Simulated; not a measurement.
# SrO: two normal modes frozen in

How does the energy of SrO (Fm-3m, No. 225; 4 atoms in the cell) change over two coordinates at once? A grid of runs gives the map.

Computed with an electronic-structure code (DFT PBE, scalar-relativistic, plane waves, PAW, unless a step's input says otherwise).

**Measured values to compare with.**

From a printed reference work, data compilation, for a bulk crystal of SrO at 298.15 K: lattice constant a 5.1602 Å.

The results are compared with them further down.

## (1) Starting point

Symmetry: Fm-3m, No. 225, cubic system. Conventional cell: a = 5.140 Å, b = 5.140 Å, c = 5.140 Å, α = 90.00°, β = 90.00°, γ = 90.00°. Sr (site symmetry m-3m) is surrounded by 6 O at 2.57 Å. Around O (site symmetry m-3m) lie 6 Sr at 2.57 Å.

Structure file:

```
CELL_PARAMETERS angstrom
0.00000 2.56980 2.56980
2.56980 0.00000 2.56980
2.56980 2.56980 0.00000
ATOMIC_POSITIONS crystal
Sr 0.00000 0.00000 0.00000
O 0.50000 0.50000 0.50000
```

Source of the structure: the Crystallography Open Database.

## (2) A first look at the start

Contents of input.yaml:

```yaml
crystal:
  lattice:
    - [0.0, 2.5698, 2.5698]
    - [2.5698, 0.0, 2.5698]
    - [2.5698, 2.5698, 0.0]
  atoms:
    - { symbol: Sr, position: [0.0, 0.0, 0.0] }
    - { symbol: O, position: [0.5, 0.5, 0.5] }
basis:
  ecutwfc: 520.0
kpoints:
  mp_grid: { grid: [6, 6, 6] }
hamiltonian:
  xc: pbe
scf:
  occupations: { method: gaussian, width: 0.1 }
output:
  forces: true
  stress: true
  eigenvalues: true
```

The run is started by

```bash
dft run input.yaml --threads 1 --pin off --max-ram 2048MiB --backend cpu --events-out ev --progress --plain --runs-dir out
```

Log, shortened:

```text
[...]
SCF converged after 7 iterations
Free energy (F): -4114.624456 eV
[...]
E sigma→0 (E₀):  -4114.624456 eV
Fermi energy:    9.608841 eV
[...]
--- Forces (eV/Å), atoms counted from 1 ---
  atom   1  Sr    -0.00000000    -0.00000000    -0.00000000
  atom   2  O      0.00000000     0.00000000     0.00000000
[...]
--- Stress (GPa, compression-positive) ---
        2.920847       0.000000      -0.000000
       -0.000000       2.920847      -0.000000
       -0.000000       0.000000       2.920847
  P = ⅓ Tr σ = 2.9208 GPa (29.208 kbar)
--- Band table (eV; the first three rows and the last of 16) ---
  k-point 0: bands = ["-24.3483", "-7.1097", "-5.9858", "-5.9858", "-5.9858", "7.9524", "7.9524", "7.9524", "11.9714", "14.2167", "14.2167", "14.2167"]
[...]
```

It took 0.89 s on 1 thread of Arm Neoverse V1, shared host; peak memory 0.27 GiB.

Read-out: pressure 2.9 GPa, largest force 0.00 eV/Å, gap on this mesh 3.31 eV. The gap decides the next run's mesh: 8×8×8 points and a smearing of 0.02 eV.

## (3) Full relaxation

input.yaml, as its differences from that of step 2:

```diff
@@ -11,3 +11,3 @@
 kpoints:
-  mp_grid: { grid: [6, 6, 6] }
+  mp_grid: { grid: [8, 8, 8] }
 hamiltonian:
@@ -15,3 +15,3 @@
 scf:
-  occupations: { method: gaussian, width: 0.1 }
+  occupations: { method: gaussian, width: 0.02 }
 output:
@@ -20 +20,6 @@
   eigenvalues: true
+relax:
+  adjacent_minimum: "off"
+  f_tol: 0.005
+  max_steps: 80
+  cell: { stress_tol: 0.05 }
```

The run is started by

```bash
dft run input.yaml --threads 1 --pin off --max-ram 2048MiB --backend cpu --events-out ev --progress --plain --runs-dir out
```

Log:

```text
Warning: RAYON_NUM_THREADS=1 ignored (pool sized by the plan → 1); use --threads N
Engine: dft, aarch64-unknown-linux-gnu
Pseudopotentials: kind: paw
Pseudopotential: Sr, paw, valence charge 10, recommended cutoff 420 eV (normal), Sr.paw
Pseudopotential: O, paw, valence charge 6, recommended cutoff 420 eV (normal), O.paw
Functional definition: PBE
  parameter kappa = 0.804
  parameter beta = 0.06672455060314922
  exchange = pbe_x(kappa = kappa, mu = beta*pi^2/3)
  correlation = pbe_c(beta = beta)
Crystal: 2 atoms, lattice volume = 33.941 Å³
Basis set: ecut = 520 eV, 941 PW (Γ), exchange–correlation on 60×60×60 points (8 copies of the dense FFT grid, shifted against one another)
Bands: 12, of which v1, the nominal top of the filled ones, is band 8 counted from 1 (7 counted from 0)
Symmetry: 48 space group operations
Space group: Fm-3m (ITA 225), of the structure as read, at distance tolerance 3.2e-5 Å
k-points: 29 of 512
Non-local potential: Sr, projectors of the file, l = 0: 3, l = 1: 2, l = 2: 2
Non-local potential: O, projectors of the file, l = 0: 2, l = 1: 2, l = 2: 1
PAW form: soft (Blöchl's): semilocal exchange-correlation on the pseudo side does not see the compensation charge
PAW one-centre angular grid: Sr, 110 points (default); XC on 64 Gauss nodes
PAW one-centre angular grid: O, 110 points (default); XC on 64 Gauss nodes
Initial density: superposition of atomic densities (neutral atoms: chi_scale 0, normalization atom), corrected by the library's trained network
Initial wavefunctions: pseudopotential atomic-orbital guess
Functional: x = pbe(κ = 0.804, μ = 0.2195149727645171), c = pbe(β = 0.06672455060314922)
SCF iter   1: F=—  HF=-4114.623541 eV  |F-HF|=—  |Δ(HF+E_count)|=         —  Δρ=7.67e-4  dr2=2.45e-5  ethr=1.77e-3  ⟨swp⟩=9.0  Hψ=2849  notcnv=0
preconditioner: auto → none  [insulator: Δε(μ)=3.304 eV  Ē_g=16.199 eV  σ=0.020 eV  W_gap=1.00  n_scr=8 (ndim 8)  ℏωp=23.8 eV  f_vac=0.000  D(μ)=0.00/eV (n_scr^D=0)  ε∞_Penn≈3.2]
SCF iter   2: F=—  HF=-4114.624527 eV  |F-HF|=—  |Δ(HF+E_count)|=   9.86e-4  Δρ=5.35e-4  dr2=7.70e-5  ethr=1.53e-7  ⟨swp⟩=3.8  Hψ=1150  notcnv=0
SCF iter   3: F=—  HF=-4114.624542 eV  |F-HF|=—  |Δ(HF+E_count)|=   1.47e-5  Δρ=2.31e-4  dr2=5.49e-6  ethr=1.53e-7  ⟨swp⟩=2.1  Hψ=451  notcnv=0
SCF iter   4: F=—  HF=-4114.624555 eV  |F-HF|=—  |Δ(HF+E_count)|=   1.30e-5  Δρ=1.15e-4  dr2=5.35e-6  ethr=3.43e-8  ⟨swp⟩=3.0  Hψ=599  notcnv=0
SCF iter   5: F=—  HF=-4114.624554 eV  |F-HF|=—  |Δ(HF+E_count)|=   9.64e-7  Δρ=5.70e-5  dr2=1.30e-6  ethr=3.34e-8  ⟨swp⟩=1.0  Hψ=348  notcnv=0
SCF iter   6: F=—  HF=-4114.624554 eV  |F-HF|=—  |Δ(HF+E_count)|=   2.68e-7  Δρ=1.86e-5  dr2=1.43e-7  ethr=8.11e-9  ⟨swp⟩=2.0  Hψ=393  notcnv=0
SCF iter   7: F=-4114.624554 eV  HF=-4114.624554 eV  |F-HF|=1.00e-8  |Δ(HF+E_count)|=   2.75e-8  Δρ=5.42e-6  dr2=1.14e-8  ethr=6.25e-10  ⟨swp⟩=5.0  Hψ=1178  notcnv=0
SCF 1 converged in 7 iterations: F = -4114.624554 eV  dr2 = 1.14e-8
relax step   1: F+E_penalty+E_count = -4114.62455356 eV  Δ(F+E_penalty+E_count) = +0.000e0 eV  max|allowed force component| = 1.693e-29 eV/Å  Δτ_max = 0.0000 Å  P = +2.920 GPa  Ω = 33.941 Å³  (7 SCF iters, dr2 threshold 1.00e-7 eV, accepted)
Crystal: 2 atoms, lattice volume = 36.063 Å³
Initial density: handed on by an earlier stage of this run
Initial wavefunctions: those handed on with the density
iter 1 solved again at ethr=8.37e-6 eV; its pass at ethr=3.10e-3 eV (dr2=1.34e-3 eV) is discarded
SCF iter   1: F=—  HF=-4114.626142 eV  |F-HF|=—  |Δ(HF+E_count)|=         —  Δρ=2.07e-3  dr2=1.26e-3  ethr=8.37e-6  ⟨swp⟩=2.3  Hψ=2923  notcnv=0
preconditioner: auto → none  [insulator: Δε(μ)=3.353 eV  Ē_g=15.966 eV  σ=0.020 eV  W_gap=1.00  n_scr=8 (ndim 8)  ℏωp=23.1 eV  f_vac=0.003  D(μ)=0.00/eV (n_scr^D=0)  ε∞_Penn≈3.1]
SCF iter   2: F=—  HF=-4114.626664 eV  |F-HF|=—  |Δ(HF+E_count)|=   5.21e-4  Δρ=1.02e-3  dr2=3.22e-4  ethr=7.85e-6  ⟨swp⟩=2.2  Hψ=572  notcnv=0
SCF iter   3: F=—  HF=-4114.626979 eV  |F-HF|=—  |Δ(HF+E_count)|=   3.15e-4  Δρ=1.16e-4  dr2=5.49e-6  ethr=2.01e-6  ⟨swp⟩=2.1  Hψ=634  notcnv=0
SCF iter   4: F=—  HF=-4114.626980 eV  |F-HF|=—  |Δ(HF+E_count)|=   1.18e-6  Δρ=2.83e-5  dr2=4.58e-7  ethr=3.43e-8  ⟨swp⟩=2.2  Hψ=577  notcnv=0
iter 5 did not close the SCF: its close was put off for the readings that it lacked (scf_convergence_deferred on its scf_iter line)
SCF iter   5: F=-4114.626980 eV  HF=-4114.626980 eV  |F-HF|=3.17e-8  |Δ(HF+E_count)|=   1.47e-7  Δρ=1.26e-5  dr2=4.23e-8  ethr=2.87e-9  ⟨swp⟩=2.7  Hψ=547  notcnv=0
SCF iter   6: F=-4114.626980 eV  HF=-4114.626980 eV  |F-HF|=1.36e-11  |Δ(HF+E_count)|=   5.93e-9  Δρ=1.78e-6  dr2=7.87e-10  ethr=2.64e-10  ⟨swp⟩=2.8  Hψ=1272  notcnv=0
SCF 2 converged in 6 iterations: F = -4114.626980 eV  dr2 = 7.87e-10
relax step   2: F+E_penalty+E_count = -4114.62698019 eV  Δ(F+E_penalty+E_count) = -2.427e-3 eV  max|allowed force component| = 9.171e-30 eV/Å  Δτ_max = 0.0000 Å  P = -2.261 GPa  Ω = 36.063 Å³  energy of the carried Pulay correction = -4.981e-5 eV  (6 SCF iters, dr2 threshold 2.00e-7 eV, accepted)
Crystal: 2 atoms, lattice volume = 35.105 Å³
iter 1 solved again at ethr=1.25e-6 eV; its pass at ethr=3.10e-3 eV (dr2=1.99e-4 eV) is discarded
SCF iter   1: F=—  HF=-4114.634179 eV  |F-HF|=—  |Δ(HF+E_count)|=         —  Δρ=8.68e-4  dr2=2.18e-4  ethr=1.25e-6  ⟨swp⟩=2.1  Hψ=2954  notcnv=0
preconditioner: auto → none  [insulator: Δε(μ)=3.318 eV  Ē_g=16.062 eV  σ=0.020 eV  W_gap=1.00  n_scr=8 (ndim 8)  ℏωp=23.4 eV  f_vac=0.000  D(μ)=0.00/eV (n_scr^D=0)  ε∞_Penn≈3.1]
SCF iter   2: F=—  HF=-4114.634260 eV  |F-HF|=—  |Δ(HF+E_count)|=   8.07e-5  Δρ=4.43e-4  dr2=5.66e-5  ethr=1.25e-6  ⟨swp⟩=2.7  Hψ=585  notcnv=0
SCF iter   3: F=—  HF=-4114.634313 eV  |F-HF|=—  |Δ(HF+E_count)|=   5.30e-5  Δρ=5.14e-5  dr2=8.66e-7  ethr=3.54e-7  ⟨swp⟩=2.2  Hψ=549  notcnv=0
iter 4 did not close the SCF: its close was put off for the readings that it lacked (scf_convergence_deferred on its scf_iter line)
SCF iter   4: F=-4114.634314 eV  HF=-4114.634314 eV  |F-HF|=2.19e-8  |Δ(HF+E_count)|=   1.22e-6  Δρ=1.34e-5  dr2=9.39e-8  ethr=5.42e-9  ⟨swp⟩=2.3  Hψ=578  notcnv=0
iter 5 did not close the SCF: its close was put off for the readings that it lacked (scf_convergence_deferred on its scf_iter line)
SCF iter   5: F=-4114.634314 eV  HF=-4114.634314 eV  |F-HF|=3.88e-9  |Δ(HF+E_count)|=   3.00e-8  Δρ=4.70e-6  dr2=5.35e-9  ethr=5.87e-10  ⟨swp⟩=2.3  Hψ=491  notcnv=0
SCF iter   6: F=-4114.634314 eV  HF=-4114.634314 eV  |F-HF|=5.46e-12  |Δ(HF+E_count)|=  6.07e-10  Δρ=6.31e-7  dr2=9.67e-11  ethr=3.34e-11  ⟨swp⟩=2.0  Hψ=1094  notcnv=0
SCF 3 converged in 6 iterations: F = -4114.634314 eV  dr2 = 9.67e-11
relax step   3: F+E_penalty+E_count = -4114.63431441 eV  Δ(F+E_penalty+E_count) = -7.334e-3 eV  max|allowed force component| = 1.361e-29 eV/Å  Δτ_max = 0.0000 Å  P = -0.133 GPa  Ω = 35.105 Å³  energy of the carried Pulay correction = -2.771e-5 eV  (6 SCF iters, dr2 threshold 2.00e-7 eV, accepted)
Crystal: 2 atoms, lattice volume = 35.051 Å³
iter 1 solved again at ethr=6.89e-9 eV; its pass at ethr=3.10e-3 eV (dr2=1.10e-6 eV) is discarded
SCF iter   1: F=—  HF=-4114.634338 eV  |F-HF|=—  |Δ(HF+E_count)|=         —  Δρ=5.22e-5  dr2=7.72e-7  ethr=6.89e-9  ⟨swp⟩=3.7  Hψ=2835  notcnv=0
preconditioner: auto → none  [insulator: Δε(μ)=3.326 eV  Ē_g=16.071 eV  σ=0.020 eV  W_gap=1.00  n_scr=8 (ndim 8)  ℏωp=23.5 eV  f_vac=0.000  D(μ)=0.00/eV (n_scr^D=0)  ε∞_Penn≈3.1]
SCF iter   2: F=—  HF=-4114.634339 eV  |F-HF|=—  |Δ(HF+E_count)|=   8.59e-7  Δρ=2.57e-5  dr2=1.93e-7  ethr=4.82e-9  ⟨swp⟩=2.5  Hψ=566  notcnv=0
iter 3 did not close the SCF: its close was put off for the readings that it lacked (scf_convergence_deferred on its scf_iter line)
SCF iter   3: F=-4114.634339 eV  HF=-4114.634339 eV  |F-HF|=3.50e-9  |Δ(HF+E_count)|=   1.81e-7  Δρ=2.79e-6  dr2=3.03e-9  ethr=1.21e-9  ⟨swp⟩=2.2  Hψ=549  notcnv=0
iter 4 did not close the SCF: its close was put off for the readings that it lacked (scf_convergence_deferred on its scf_iter line)
SCF iter   4: F=-4114.634339 eV  HF=-4114.634339 eV  |F-HF|=2.46e-11  |Δ(HF+E_count)|=   4.03e-9  Δρ=5.77e-7  dr2=1.82e-10  ethr=1.90e-11  ⟨swp⟩=2.1  Hψ=561  notcnv=0
iter 5 did not close the SCF: its close was put off for the readings that it lacked (scf_convergence_deferred on its scf_iter line)
SCF iter   5: F=-4114.634339 eV  HF=-4114.634339 eV  |F-HF|=1.55e-11  |Δ(HF+E_count)|=  7.82e-11  Δρ=2.67e-7  dr2=1.95e-11  ethr=1.13e-12  ⟨swp⟩=2.6  Hψ=576  notcnv=0
SCF iter   6: F=-4114.634339 eV  HF=-4114.634339 eV  |F-HF|=9.09e-13  |Δ(HF+E_count)|=  1.82e-12  Δρ=3.61e-8  dr2=3.36e-13  ethr=1.00e-12  ⟨swp⟩=1.0  Hψ=813  notcnv=0
SCF 4 converged in 6 iterations: F = -4114.634339 eV  dr2 = 3.36e-13
relax step   4: F+E_penalty+E_count = -4114.63433870 eV  Δ(F+E_penalty+E_count) = -2.429e-5 eV  max|allowed force component| = 1.124e-29 eV/Å  Δτ_max = 0.0000 Å  P = -0.003 GPa  Ω = 35.051 Å³  energy of the carried Pulay correction = -2.644e-5 eV  (6 SCF iters, dr2 threshold 4.42e-8 eV, accepted)
Initial wavefunctions: pseudopotential atomic-orbital guess (no wavefunctions were taken with the density)
iter 1 solved again at ethr=1.26e-6 eV; its pass at ethr=3.10e-3 eV (dr2=2.01e-4 eV) is discarded
SCF iter   1: F=—  HF=-4114.634296 eV  |F-HF|=—  |Δ(HF+E_count)|=         —  Δρ=1.02e-4  dr2=6.68e-8  ethr=1.26e-6  ⟨swp⟩=3.2  Hψ=3775  notcnv=0
eigensolver tolerance schedule: the retry pair's looser diagonalisation over-reported the residual by 3015.71 of it (diagonalisation noise at an unbounded share of the residual, at the tolerance the schedule requests for it); recorded, not acted on — ethr = c·dr2/N_el stays at c = 1.0e-1
preconditioner: auto → none  [insulator: Δε(μ)=3.326 eV  Ē_g=16.072 eV  σ=0.020 eV  W_gap=1.00  n_scr=8 (ndim 8)  ℏωp=23.5 eV  f_vac=0.000  D(μ)=0.00/eV (n_scr^D=0)  ε∞_Penn≈3.1]
SCF iter   2: F=—  HF=-4114.634344 eV  |F-HF|=—  |Δ(HF+E_count)|=   4.79e-5  Δρ=5.07e-5  dr2=1.66e-8  ethr=4.17e-10  ⟨swp⟩=3.0  Hψ=770  notcnv=0
SCF iter   3: F=—  HF=-4114.634359 eV  |F-HF|=—  |Δ(HF+E_count)|=   1.59e-5  Δρ=1.50e-6  dr2=1.44e-10  ethr=1.04e-10  ⟨swp⟩=2.1  Hψ=554  notcnv=0
iter 4 did not close the SCF: its close was put off for the readings that it lacked (scf_convergence_deferred on its scf_iter line)
SCF iter   4: F=-4114.634359 eV  HF=-4114.634359 eV  |F-HF|=5.64e-11  |Δ(HF+E_count)|=   8.75e-9  Δρ=3.76e-7  dr2=1.91e-11  ethr=1.00e-12  ⟨swp⟩=1.9  Hψ=546  notcnv=0
iter 5 did not close the SCF: its close was put off for the readings that it lacked (scf_convergence_deferred on its scf_iter line)
SCF iter   5: F=-4114.634359 eV  HF=-4114.634359 eV  |F-HF|=9.09e-13  |Δ(HF+E_count)|=  5.64e-11  Δρ=9.59e-8  dr2=1.73e-12  ethr=1.00e-12  ⟨swp⟩=1.0  Hψ=348  notcnv=0
iter 6 did not close the SCF: its close was put off for the readings that it lacked (scf_convergence_deferred on its scf_iter line)
SCF iter   6: F=-4114.634359 eV  HF=-4114.634359 eV  |F-HF|=1.82e-12  |Δ(HF+E_count)|=  9.09e-13  Δρ=2.45e-8  dr2=1.22e-13  ethr=1.00e-12  ⟨swp⟩=1.0  Hψ=348  notcnv=0
iter 7 did not close the SCF: its close was put off for the readings that it lacked (scf_convergence_deferred on its scf_iter line)
SCF iter   7: F=-4114.634359 eV  HF=-4114.634359 eV  |F-HF|=0.00e0  |Δ(HF+E_count)|=  9.09e-13  Δρ=4.50e-9  dr2=5.48e-15  ethr=1.00e-12  ⟨swp⟩=1.0  Hψ=348  notcnv=0
SCF iter   8: F=-4114.634359 eV  HF=-4114.634359 eV  |F-HF|=9.09e-13  |Δ(HF+E_count)|=  9.09e-13  Δρ=1.62e-9  dr2=7.99e-16  ethr=1.00e-12  ⟨swp⟩=3.0  Hψ=1137  notcnv=0
SCF 5 converged in 8 iterations: F = -4114.634359 eV  dr2 = 7.99e-16
relax step   5: F+E_penalty+E_count = -4114.63435938 eV  Δ(F+E_penalty+E_count) = -2.068e-5 eV  max|allowed force component| = 9.105e-30 eV/Å  Δτ_max = 0.0000 Å  P = -0.004 GPa  Ω = 35.051 Å³  stress off target by 4.22e-3 GPa  SCF on the basis re-selected at this cell (its energy is not comparable with the rows above)  (8 SCF iters)
basis re-selected at this cell: Δ(F+E_penalty+E_count) = -2.068e-5 eV, ΔP = -0.001 GPa vs the last step (what re-selecting the basis moved, of the pressure what is left beyond the Pulay correction that the steps carried, after the strain that the cell walked since its last selection, with what the two solves' SCF thresholds leave and, on support functions, any second-order correction that the steps lacked; it is no measure of the basis error at this ecutwfc). This SCF's stress stands 4.22e-3 GPa from its target on what of the cell is left free (relax.cell.stress_tol is 5.00e-2 GPa) and its largest allowed force component is 9.10e-30 eV/Å (relax.f_tol is 5.00e-3 eV/Å): within both
SCF converged after 8 iterations
Free energy (F): -4114.634359 eV
Harris-Foulkes:  -4114.634359 eV  (|F-HF|=9.09e-13)
Internal energy: -4114.634359 eV  (E = F + TS)
E sigma→0 (E₀):  -4114.634359 eV
Fermi energy:    9.268181 eV
--- Per-component energies (eV) ---
  E_band       = -63.934173
  E_kinetic    = 421.948770
  E_local      = -878.529341  (includes V_loc(G=0)·N_el)
  E_nonlocal   = 250.212852
  E_hartree    = 238.526700
  E_xc         = -249.074891
  E_vxc        = -258.762257  (∫ρ·V_xc dr)
  E_paw        = -2852.314781  (= ΣΔE_a)
  E_vpaw       = -75.858316  (= ΣTr[D̂ρ^β])
  E_aug_tail   = 0.000719  (compensation charges beyond the density's cutoff)
  E_ewald      = -1045.404388
  E_smearing   = -0.000000  (= −TS)
  E_closure    = 0.000000  (closes the sum)
  Σ components = -4114.634359   (vs F -4114.634359, Δ=0.00e0)
--- Forces (eV/Å), atoms counted from 1 ---
  atom   1  Sr    -0.00000000     0.00000000     0.00000000
  atom   2  O      0.00000000    -0.00000000    -0.00000000
  max |Σ_I F_I| component: 1.54e-29 eV/Å
--- Stress (GPa, compression-positive) ---
       -0.004222      -0.000000      -0.000000
       -0.000000      -0.004222      -0.000000
       -0.000000      -0.000000      -0.004222
  P = ⅓ Tr σ = -0.0042 GPa (-0.042 kbar)
--- Band table (eV; the first three rows and the last of 29) ---
  k-point 0: bands = ["-24.8129", "-7.4187", "-6.4824", "-6.4824", "-6.4824", "7.6052", "7.6052", "7.6052", "11.3954", "13.7944", "13.7944", "13.7944"]
  k-point 1: bands = ["-24.7955", "-7.7796", "-6.4937", "-6.4937", "-6.1658", "7.1659", "7.4239", "7.4239", "12.0811", "13.6357", "14.0862", "14.0862"]
  k-point 2: bands = ["-24.7531", "-8.3259", "-6.5208", "-6.5208", "-5.7272", "6.3723", "7.0305", "7.0305", "13.4778", "13.6595", "14.8792", "14.8792"]
  k-point 28: bands = ["-24.6555", "-8.0676", "-7.0928", "-7.0928", "-5.9100", "6.5411", "7.1616", "7.1616", "13.5640", "13.5640", "16.0414", "18.5202"]
--- Relaxed structure (4 steps of the walk, 4 accepted, 1 SCFs on fresh bases) ---
  F+E_penalty+E_count = -4114.63435938 eV   max|allowed force component| = 9.105e-30 eV/Å   (the final SCF, on the basis selected at the relaxed cell)
  cell:  # Å, volume = 35.0510 Å³
    - [-3.837452048664122e-34, 2.5975079635606915, 2.5975079635606915]
    - [2.5975079635606915, -1.006335977857916e-33, 2.5975079635606915]
    - [2.5975079635606915, 2.5975079635606915, -2.6909933548729836e-34]
  atoms:
    - { symbol: Sr, position: [7.80674381456091e-37, 7.806743814078102e-37, -2.4200905824409286e-35] }
    - { symbol: O, position: [0.5, 0.5, 0.5] }
```

Run time: 6.3 s. Hardware: 1 thread of Arm Neoverse V1, shared host; peak memory 0.29 GiB.

The steps of the relaxation:

| step | energy from step 1 (eV/cell) | largest force component (eV/Å) | pressure (GPa) | volume (Å³) |
| --- | --- | --- | --- | --- |
| 1 | 0.0000 | 0.0000 | 2.92 | 33.94 |
| 2 | -0.0024 | 0.0000 | -2.26 | 36.06 |
| 3 | -0.0098 | 0.0000 | -0.13 | 35.11 |
| 4 | -0.0098 | 0.0000 | 0.00 | 35.05 |
| 5 | -0.0098 | 0.0000 | 0.00 | 35.05 |

Step 1 is the start. Step 5 repeats the geometry before it on a plane-wave basis chosen anew for that cell, so its energy need not be comparable with the rows above.

Lengths and angles in the start's conventional setting:

|  | before | after | change |
| --- | --- | --- | --- |
| a (Å) | 5.140 | 5.195 | +1.1 % |
| b (Å) | 5.140 | 5.195 | +1.1 % |
| c (Å) | 5.140 | 5.195 | +1.1 % |
| volume (Å³/atom) | 16.97 | 17.53 | +3.3 % |
| shortest distance (Å) | 2.570 | 2.598 | +1.1 % |
| space group (0.01 Å) | Fm-3m | Fm-3m | same |

Forces and stress were held to the start's 48 operations: a distortion of lower symmetry was not tested.

(Part 1 of 3 ends here.)
